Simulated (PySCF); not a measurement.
# OsO4: NMR shieldings, spin-spin couplings, relativistic core levels

Wanted: NMR shieldings, spin-spin couplings, relativistic core levels for OsO4 (`[O]=[Os](=[O])(=[O])=[O]`).

Computed with PySCF 2.14.0 and routines of our own; the level stands in each step. Atoms count from 0.

**Experimental background.**

OsO₄ is a tetrahedral molecule of formally d⁰ osmium(VIII) bound to four equivalent oxygen atoms, with an Os–O bond length of 1.712 Å in a compiled value from gas electron diffraction [4].

With no d electrons left on the metal in this formal picture, the outermost occupied orbitals are mainly O 2p. Synchrotron photoelectron spectroscopy of the vapour over solid OsO₄ at 297 K places the first band, A, from the 1t₁ orbital, at 12.37 eV [3]. Bands B and C follow at 13.14 and 13.54 eV, and band D, from 2a₁, at 14.67 eV [3]. B and C both arise from the 3t₂ orbital: they are the U′ and E″ components of the ²T₂ ion state, split by 0.40 eV through spin–orbit coupling [3]. A calculation without spin–orbit coupling gives a single 3t₂ ionisation, to be compared with a point between B and C that lies nearer B, because the U′ component is fourfold degenerate and E″ only twofold.

Compiled photoelectron values put the first ionisation at 12.3 eV [1] and 12.35 eV [2], and the next two at 13.1 and 13.5 eV [1]. These last two match bands B and C, and so should not be assigned to two different orbitals.

Deeper levels were measured on the same vapour with 80 eV photons, as ionisation energies against vacuum. A band centred at 30.85 eV is assigned mainly to O 2s, possibly broken up by many-body effects [3], so a single orbital energy may not represent it well. The sharp Os 4f₇/₂ and 4f₅/₂ peaks lie at 64.65 and 67.37 eV, a separation of 2.72 eV [3]. On either side of them are Os 5p₃/₂ at 58.80 eV and 5p₁/₂ at 71.98 eV, both broadened by Coster–Kronig decay [3].

Two compiled values describe the response of the whole molecule. The average dipole polarizability of the ground state is 8.17 × 10⁻²⁴ cm³ [6]; tetrahedral symmetry makes the tensor isotropic, so any diagonal component may be compared with it. The proton affinity is 676.9 kJ/mol [5], an enthalpy rather than a difference of electronic energies.

Sources

[1] a printed reference work, on electronic spectra of transition-metal halide and oxide molecules
[2] a printed reference work, on photoelectron spectra of gaseous metal halides and oxides
[3] "Photoionization Dynamics of the Tetraoxo Complexes OsO4 and RuO4" (2020, doi:10.1021/acs.inorgchem.0c00683)
[4] a printed reference work, on gas-phase molecular structures of inorganic molecules
[5] a printed reference work, on gas-phase proton affinities of small molecules
[6] a printed reference work, on average electric dipole polarizabilities of molecules

This is context; the session makes no direct comparison.

### Step 1. The system as given

5 atoms, charge 0, multiplicity 1; geometry from: GFN2-xTB.

### Step 2. Geometry optimisation at PBE0-D3(BJ)/def2-SVP

What the job is given:

```
{"job": {"xc": "PBE0", "basis": "def2-SVP", "d3": "d3bj", "grid": 1, "maxiter": 30, "shake": 0.01, "kind": "geom"}, "charge": 0, "multiplicity": 1}
O      0.530080    -1.144090     1.055670
Os    -0.003990    -0.004010    -0.005610
O     -0.742770     1.205430     0.788550
O      1.303150     0.584820    -0.829050
O     -1.052900    -0.676130    -1.047460
```

Command:

```
$ OMP_NUM_THREADS=1 python heavy_run.py task.json out
```

The driver reads the jobs from task.json and runs them one after another.

Log:

```text
step   0  E = -390.99838500  max force = 0.074346
step   1  E = -391.00541104  max force = 0.044462
step   2  E = -391.01555689  max force = 0.010621
step   3  E = -391.01570785  max force = 0.003576
step   4  E = -391.01571624  max force = 0.000176
optimisation converged
```

Wall time 16 s (1 thread of Arm Neoverse V2, shared host); peak memory 0.37 GiB.

Relaxation path:

```
step  energy from step 0 (eV)  largest force component (eV/Å)
   0                   0.0000                          3.8230
   1                  -0.1912                          2.2863
   2                  -0.4673                          0.5462
   3                  -0.4714                          0.1839
   4                  -0.4716                          0.0091
```

Close pairs (by a distance rule), those that changed most:

```
  bond  before (Å)  after (Å)  change (Å)
Os1–O4       1.624      1.693      +0.069
Os1–O2       1.625      1.693      +0.068
O0–Os1       1.647      1.692      +0.046
Os1–O3       1.653      1.693      +0.039
```

The final coordinates are the input of the step that follows.

```
                         at the end point                value
  point group (found at 0.08 Å tolerance)                   Td
rotational constants (GHz, main isotopes)  4.137, 4.136, 4.133
                        dipole moment (D)                 0.00
```

### Step 3. NMR shieldings: PBE0/pcJ-1 Os:dyall-v2z, spin–orbit

What the job is given:

```
{"job": {"kind": "hnmr", "xc": "PBE0", "basis": {"default": "pcJ-1", "Os": "dyall-v2z"}, "rel": "so"}, "charge": 0, "multiplicity": 1}
O      0.993291    -0.507120     1.804066
Os     0.465579     0.654952     0.692663
O     -0.305879     1.914453     1.519588
O      1.795662     1.267788    -0.156378
O     -0.620441    -0.056118    -0.394103
```

With the program's defaults for keys left out, this is: PBE0/pcJ-1 Os:dyall-v2z GIAO NMR shielding, X2C with spin-orbit coupling, screened-nuclear two-electron part, Gaussian nuclei, gas phase.

Log:

```text
spin-free SCF
coarse grid: 29680 points
cycle   1  E = -17553.2984057747  dE =  2.382e+00  |g| = 4.485e+00  |ddm| = 2.771e+00
cycle   2  E = -17537.6377816594  dE =  1.566e+01  |g| = 1.299e+01  |ddm| = 1.207e+01
cycle   3  E = -17554.7073145429  dE = -1.707e+01  |g| = 3.297e+00  |ddm| = 9.136e+00
cycle   4  E = -17556.2476479472  dE = -1.540e+00  |g| = 5.264e-01  |ddm| = 1.653e+00
cycle   5  E = -17556.2074105759  dE =  4.024e-02  |g| = 5.424e-01  |ddm| = 3.065e-01
cycle   6  E = -17556.2467873368  dE = -3.938e-02  |g| = 1.991e-01  |ddm| = 2.745e-01
cycle   7  E = -17556.2541404150  dE = -7.353e-03  |g| = 2.794e-02  |ddm| = 1.075e-01
cycle   8  E = -17556.2542433602  dE = -1.029e-04  |g| = 9.924e-03  |ddm| = 1.555e-02
cycle   9  E = -17556.2542518387  dE = -8.479e-06  |g| = 7.210e-03  |ddm| = 7.955e-03
cycle  10  E = -17556.2542613585  dE = -9.520e-06  |g| = 1.045e-03  |ddm| = 3.614e-03
final grid: 60608 points
cycle  11  E = -17556.2538488134  dE = -7.873e-05  |g| = 4.435e-02  |ddm| = 2.125e-03
cycle  12  E = -17556.2538357984  dE =  1.301e-05  |g| = 1.069e-02  |ddm| = 5.840e-03
cycle  13  E = -17556.2537159991  dE =  1.198e-04  |g| = 3.242e-02  |ddm| = 1.795e-02
cycle  14  E = -17556.2538497526  dE = -1.338e-04  |g| = 1.404e-03  |ddm| = 1.362e-02
cycle  15  E = -17556.2538501018  dE = -3.492e-07  |g| = 9.884e-05  |ddm| = 6.874e-04
cycle  16  E = -17556.2538501029  dE = -1.193e-09  |g| = 3.261e-05  |ddm| = 4.913e-05
converged SCF energy = -17556.2538501029
two-component SCF
cycle   1  E = -17547.6436422397  dE = -1.755e+04  |FDS-SDF| = 4.740e+02
cycle   2  E = -17570.6718301243  dE = -2.303e+01  |FDS-SDF| = 1.520e+00
cycle   3  E = -17570.6764640539  dE = -4.634e-03  |FDS-SDF| = 1.286e-01
cycle   4  E = -17570.6758577236  dE =  6.063e-04  |FDS-SDF| = 1.685e-01
cycle   5  E = -17570.6768711151  dE = -1.013e-03  |FDS-SDF| = 3.928e-02
cycle   6  E = -17570.6770481956  dE = -1.771e-04  |FDS-SDF| = 1.341e-02
cycle   7  E = -17570.6770873092  dE = -3.911e-05  |FDS-SDF| = 2.475e-03
cycle   8  E = -17570.6770942966  dE = -6.987e-06  |FDS-SDF| = 6.026e-04
cycle   9  E = -17570.6770945587  dE = -2.622e-07  |FDS-SDF| = 2.568e-04
cycle  10  E = -17570.6770946269  dE = -6.811e-08  |FDS-SDF| = 1.379e-04
cycle  11  E = -17570.6770946422  dE = -1.538e-08  |FDS-SDF| = 1.845e-04
cycle  12  E = -17570.6770946531  dE = -1.085e-08  |FDS-SDF| = 2.257e-05
converged, E = -17570.6770946531

Field gradients (au) and densities at the nuclei (bohr^-3)
atom        Vxx        Vyy        Vzz        centre      nuclear mean
  0 O     -0.2139    -0.2144     0.4283        311.851        311.841
  1 Os    -0.0050    -0.0145     0.0195    1678636.153    1549391.840
  2 O     -0.2137    -0.2147     0.4284        311.851        311.841
  3 O     -0.2135    -0.2146     0.4281        311.851        311.841
  4 O     -0.2135    -0.2149     0.4284        311.851        311.841
without picture change
  1 Os                           0.0235                   4329038.685

Core orbital energies (eV)
atom   shell        mean    spread
  1 Os 1s       -73765.133   0.000
  1 Os 2s       -12885.963   0.000
  1 Os 3s        -3019.980   0.000
  1 Os 4s         -650.723   0.000
  1 Os 5s         -101.500   0.000
  1 Os 2p1/2    -12331.662   0.000
  1 Os 2p3/2    -10804.671   0.000
  1 Os 3p1/2     -2772.491   0.000
  1 Os 3p3/2     -2437.563   0.000
  1 Os 4p1/2      -546.519   0.000
  1 Os 4p3/2      -467.492   0.000
  1 Os 5p1/2       -68.744   0.000
  1 Os 5p3/2       -56.381   0.001
  1 Os 3d3/2     -2024.555   0.000
  1 Os 3d5/2     -1952.247   0.000
  1 Os 4d3/2      -296.472   0.000
  1 Os 4d5/2      -281.648   0.001
  1 Os 4f5/2       -63.779   0.010
  1 Os 4f7/2       -60.941   0.015

vertical triplet (scalar unrestricted SCF): 3.492 eV

Shielding tensors (ppm)
atom      isotropic    diamagn.    paramagn.     s11        s22        s33       span
  0 O      -543.81      398.19     -942.00    -624.46    -503.71    -503.25     121.21
  1 Os     2829.51     8022.49    -5192.98    2821.44    2831.12    2835.97      14.53
  2 O      -544.20      397.79     -941.99    -624.64    -504.52    -503.43     121.21
  3 O      -544.47      398.09     -942.57    -624.67    -504.99    -503.76     120.91
  4 O      -544.81      399.17     -943.98    -624.79    -505.47    -504.18     120.61
```

Wall time 5.8 min (1 thread of Arm Neoverse V2, shared host); peak memory 1.7 GiB.

Key values:

| quantity | value |
| --- | --- |
| energy from spin-orbit coupling | -14.4232 Eh |

### Step 4. Spin-spin couplings: PBE0/pcJ-1 Os:dyall-v2z, spin–orbit

What the job is given:

```
{"job": {"kind": "hj", "xc": "PBE0", "basis": {"default": "pcJ-1", "Os": "dyall-v2z"}, "rel": "so", "atoms": [1]}, "charge": 0, "multiplicity": 1}
O      0.993291    -0.507120     1.804066
Os     0.465579     0.654952     0.692663
O     -0.305879     1.914453     1.519588
O      1.795662     1.267788    -0.156378
O     -0.620441    -0.056118    -0.394103
```

Method: PBE0/pcJ-1 Os:dyall-v2z indirect spin-spin coupling, X2C with spin-orbit coupling, screened-nuclear two-electron part, Gaussian nuclei, gas phase.

Log:

```text
spin-free SCF
coarse grid: 29680 points
cycle   1  E = -17553.2984057747  dE =  2.382e+00  |g| = 4.485e+00  |ddm| = 2.771e+00
cycle   2  E = -17537.6377816594  dE =  1.566e+01  |g| = 1.299e+01  |ddm| = 1.207e+01
cycle   3  E = -17554.7073145429  dE = -1.707e+01  |g| = 3.297e+00  |ddm| = 9.136e+00
cycle   4  E = -17556.2476479472  dE = -1.540e+00  |g| = 5.264e-01  |ddm| = 1.653e+00
cycle   5  E = -17556.2074105759  dE =  4.024e-02  |g| = 5.424e-01  |ddm| = 3.065e-01
cycle   6  E = -17556.2467873368  dE = -3.938e-02  |g| = 1.991e-01  |ddm| = 2.745e-01
cycle   7  E = -17556.2541404150  dE = -7.353e-03  |g| = 2.794e-02  |ddm| = 1.075e-01
cycle   8  E = -17556.2542433602  dE = -1.029e-04  |g| = 9.924e-03  |ddm| = 1.555e-02
cycle   9  E = -17556.2542518387  dE = -8.479e-06  |g| = 7.210e-03  |ddm| = 7.955e-03
cycle  10  E = -17556.2542613585  dE = -9.520e-06  |g| = 1.045e-03  |ddm| = 3.614e-03
final grid: 60608 points
cycle  11  E = -17556.2538488134  dE = -7.873e-05  |g| = 4.435e-02  |ddm| = 2.125e-03
cycle  12  E = -17556.2538357984  dE =  1.301e-05  |g| = 1.069e-02  |ddm| = 5.840e-03
cycle  13  E = -17556.2537159991  dE =  1.198e-04  |g| = 3.242e-02  |ddm| = 1.795e-02
cycle  14  E = -17556.2538497526  dE = -1.338e-04  |g| = 1.404e-03  |ddm| = 1.362e-02
cycle  15  E = -17556.2538501018  dE = -3.492e-07  |g| = 9.884e-05  |ddm| = 6.874e-04
cycle  16  E = -17556.2538501029  dE = -1.193e-09  |g| = 3.261e-05  |ddm| = 4.913e-05
converged SCF energy = -17556.2538501029
two-component SCF
cycle   1  E = -17547.6436422397  dE = -1.755e+04  |FDS-SDF| = 4.740e+02
cycle   2  E = -17570.6718301243  dE = -2.303e+01  |FDS-SDF| = 1.520e+00
cycle   3  E = -17570.6764640539  dE = -4.634e-03  |FDS-SDF| = 1.286e-01
cycle   4  E = -17570.6758577236  dE =  6.063e-04  |FDS-SDF| = 1.685e-01
cycle   5  E = -17570.6768711151  dE = -1.013e-03  |FDS-SDF| = 3.928e-02
cycle   6  E = -17570.6770481956  dE = -1.771e-04  |FDS-SDF| = 1.341e-02
cycle   7  E = -17570.6770873092  dE = -3.911e-05  |FDS-SDF| = 2.475e-03
cycle   8  E = -17570.6770942966  dE = -6.987e-06  |FDS-SDF| = 6.026e-04
cycle   9  E = -17570.6770945587  dE = -2.622e-07  |FDS-SDF| = 2.568e-04
cycle  10  E = -17570.6770946269  dE = -6.811e-08  |FDS-SDF| = 1.379e-04
cycle  11  E = -17570.6770946422  dE = -1.538e-08  |FDS-SDF| = 1.845e-04
cycle  12  E = -17570.6770946531  dE = -1.085e-08  |FDS-SDF| = 2.257e-05
converged, E = -17570.6770946531

Indirect spin-spin couplings
  i        j     bonds      J/Hz   K/1e19 T2/J   anisotropy/Hz
  1 187Os   0  17O    1      -14.33      379.93      -132.6
  1 187Os   2  17O    1      -14.24      377.58      -132.6
  1 187Os   3  17O    1      -14.24      377.62      -132.6
  1 187Os   4  17O    1      -14.19      376.28      -132.6
```

Wall time 3.9 min (1 thread of Arm Neoverse V2, shared host); peak memory 1.2 GiB.

Key values:

```csv
quantity,value
energy from spin-orbit coupling,-14.4232 Eh
```

[end of part 1 of 3]
